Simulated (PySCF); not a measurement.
# CH4S (SMILES CS) at 4 levels

We compute a comparison of 4 runs (M06-2X/cc-pVTZ, PBE/cc-pVTZ, r2SCAN/cc-pVTZ, CCSD(T)/cc-pVTZ) of CH4S. Input form: a Python script.

The calculation is run with PySCF 2.14.0.

**What is known from experiment.**

The best-established values are the rotational constants of the main isotopologue, CH₃³²SH, from a global fit to the torsional states vₜ = 0, 1 and 2: A = 3.4279249 ± 0.0000017, B = 0.4320294 ± 0.0000032 and C = 0.4132203 ± 0.0000021 cm⁻¹ [1]. The work includes millimetre and submillimetre spectra of the gas, taken at room temperature and 20–40 µbar [1]. The constants belong to the rho-axis system, so calculated principal-axis values of A and B must be transformed before comparison; C is unaffected by that rotation.

The same fit gives the threefold term of the methyl torsional barrier as V₃ = 441.69136 ± 0.00024 cm⁻¹, and an earlier fit printed beside it is lower by about 0.25 cm⁻¹ [1]. A compiled value is 443.029 ± 0.07 cm⁻¹ [2]. These differences exceed the fitting errors, perhaps because V₃ depends on the other terms in the torsional model.

Reference works give a first ionisation potential of 9.440 ± 0.005 eV [3], a proton affinity of 773.4 kJ/mol [6] and a total dipole moment of 1.52 D [7]. The standard enthalpy of formation of the gas is listed as −22.34 [4] and −22.3 kJ/mol [5], which agree within rounding. Relative to a static calculation, zero-point motion lowers the proton affinity by roughly 20 kJ/mol and normally leaves B and C slightly below their equilibrium values.

The compiled bond lengths are old microwave results: C–S 1.8170 ± 0.0002 Å and S–H 1.3298 ± 0.004 Å [9]. The narrow C–S uncertainty does not cover the difference between effective and equilibrium structures. The C–H length of 1.1045 ± 0.002 Å [9] is doubtful, being longer than is usual for a methyl C–H bond. Also doubtful for the free molecule is the methyl proton shift of 2.00 ppm [8], since such shifts are commonly tabulated for solutions.

Sources

[1] "Rotational spectroscopy of methyl mercaptan CH$_3$$^{32}$SH at millimeter and submillimeter wavelengths" (2019, arXiv:1908.07790)
[2] a printed reference work, on internal rotation barriers of small gas-phase molecules
[3] a printed reference work, on ionization potentials of molecular species
[4] a printed reference work, on thermodynamic data of sulfur compounds
[5] a printed reference work, on standard thermodynamic properties of carbon compounds
[6] a printed reference work, on gas-phase proton affinities of small molecules
[7] a printed reference work, on selected electric dipole moments of small molecules
[8] a printed reference work, on organic acidities, proton shifts and infrared bands
[9] a printed reference work, on bond lengths and angles of small carbon compounds

The runs below aren't set against these values.

### Step 1. The structure to begin with

The species is CH4S (6 atoms), meant as a singlet with charge 0. As SMILES, `CS`. Geometry: relaxed at PBE0-D4/def2-TZVP.

Bond lengths: C1–S2 1.806 Å, C1–H3 1.089 Å, C1–H4 1.090 Å, C1–H5 1.089 Å, S2–H6 1.342 Å. Angles: C1–S2–H6 97.1°, S2–C1–H3 111.5°, S2–C1–H4 106.2°, S2–C1–H5 111.5°, H3–C1–H4 108.6°, H3–C1–H5 110.3°, H4–C1–H5 108.6°.

### Step 2. The energy at M06-2X/cc-pVTZ (run 1)

run.py

```python
# CS
from pyscf import gto, dft

mol = gto.M(
    atom=[
    ('C', (-0.144730, -0.282510, -0.375110)),
    ('S', (0.565000, 0.041950, 1.253720)),
    ('H', (-1.183620, 0.040360, -0.430010)),
    ('H', (-0.109440, -1.363350, -0.511920)),
    ('H', (0.439040, 0.186520, -1.166170)),
    ('H', (0.433740, 1.377050, 1.229490)),
],
    verbose=3,
    basis='cc-pvtz',
    max_memory=1860,
)

mf = dft.RKS(mol)
mf.xc = 'm06-2x'
mf.conv_tol = 1e-10
mf.grids.level = 5
mf.kernel()
if not mf.converged:
    mf = mf.newton().run(mf.mo_coeff, mf.mo_occ)

etot = mf.e_tot
print('E(%s) = %.9f' % ('M06-2X', etot))
```

On the command line:

```
OMP_NUM_THREADS=1 python run.py
```

The log of the run:

```text
converged SCF energy = -438.688764303854
E(M06-2X) = -438.688764304
```

It took 37 s on 1 thread of Arm Neoverse V1, shared host; peak memory 0.69 GiB.

### Step 3. A single-point energy at PBE/cc-pVTZ (run 2)

input.py

```python
from pyscf import gto, dft

molecule = gto.Mole()
molecule.atom = '''
C     -0.273500    -0.533867    -0.708855
S      1.067695     0.079274     2.369187
H     -2.236718     0.076269    -0.812601
H     -0.206812    -2.576358    -0.967389
H      0.829665     0.352472    -2.203742
H      0.819650     2.602247     2.323399
'''
molecule.verbose = 4
molecule.basis = 'cc-pvtz'
molecule.spin = 0
molecule.charge = 0
molecule.unit = 'bohr'
molecule.max_memory = 1860
molecule.build()

calc0 = dft.RKS(molecule)
calc0.xc = 'pbe'
calc0.conv_tol = 1e-10
calc0.grids.level = 5
calc0.kernel()
if not calc0.converged:
    calc0 = calc0.newton().run(calc0.mo_coeff, calc0.mo_occ)

e_final = calc0.e_tot
print('E = %.10f Eh' % e_final)
```

On the command line:

```
OMP_NUM_THREADS=1 python input.py
```

The log of the run:

```text
PySCF version 2.14.0

[... 77 lines left out ...]
converged SCF energy = -438.497858009139
E = -438.4978580091 Eh
```

Run time: 17 s. Hardware: 1 thread of Arm Neoverse V1, shared host; peak memory 0.64 GiB.

Run 3 isn't shown in full; the table further down has it.

### Step 4. The energy at CCSD(T)/cc-pVTZ (run 4)

input.xyz

```xyz
6
CH4S
C     -0.144730    -0.282510    -0.375110
S      0.565000     0.041950     1.253720
H     -1.183620     0.040360    -0.430010
H     -0.109440    -1.363350    -0.511920
H      0.439040     0.186520    -1.166170
H      0.433740     1.377050     1.229490
```

job.py

```python
from pyscf import gto, scf, cc

mol = gto.M(
    atom='input.xyz',
    basis='cc-pvtz',
    max_memory=1860,
    verbose=3,
)

mf = scf.RHF(mol)
mf.conv_tol = 1e-10
mf.kernel()
if not mf.converged:
    mf = mf.newton().run(mf.mo_coeff, mf.mo_occ)

mycc = cc.CCSD(mf, frozen=6)
mycc.kernel()
e_t = mycc.ccsd_t()
etot = mycc.e_tot + e_t
print(f'total energy: {etot:.8f} hartree')
```

On the command line:

```
OMP_NUM_THREADS=1 python job.py
```

The log of the run:

```text
converged SCF energy = -437.756402952153
E(CCSD) = -438.1533250669729  E_corr = -0.3969221148196788
CCSD(T) correction = -0.015492298996501
total energy: -438.16881737 hartree
```

Wall time 63 s (1 thread of Arm Neoverse V1, shared host); peak memory 1.7 GiB.

### Step 5. The series

```
run            level  integration grid  frozen core orbitals  energy (Eh)  dipole moment (D) of the reference  HOMO energy (eV)  LUMO energy (eV)  wall time
  1   M06-2X/cc-pVTZ                 5                     –  -438.688764                                1.55             -7.99              1.30       37 s
  2      PBE/cc-pVTZ                 5                     –  -438.497858                                1.54             -5.51             -0.37       17 s
  3   r2SCAN/cc-pVTZ                 5                     –  -438.675820                                1.61             -5.77              0.08       39 s
  4  CCSD(T)/cc-pVTZ                 –                     6  -438.168817                                1.65             -9.68              3.39       63 s
```

### Step 6. Outcome

| quantity | value |
| --- | --- |
| run 4: total energy | -438.16882 Eh |
| run 4: dipole moment (Hartree–Fock density) | 1.65 D |
| run 4: HOMO energy (Hartree–Fock orbitals) | -9.68 eV |
| run 4: LUMO energy (Hartree–Fock orbitals) | 3.39 eV |
| run 4: HOMO–LUMO gap (Hartree–Fock orbitals) | 13.08 eV |
| run 4: correlation energy (6 core orbitals frozen) | -412.4 mEh |
| run 4: (T) correction | -15.49 mEh |
| run 4: T1 diagnostic | 0.009 |

In words: Over runs 1, 2, 3 the dipole moment (its size) runs from 1.54 D (PBE/cc-pVTZ) to 1.61 D (r2SCAN/cc-pVTZ). Over runs 1, 2, 3 the HOMO–LUMO gap runs from 5.15 eV (PBE/cc-pVTZ) to 9.29 eV (M06-2X/cc-pVTZ). Totals of different functionals can't be ranked against each other. All runs together took 2.6 min, the longest 63 s.
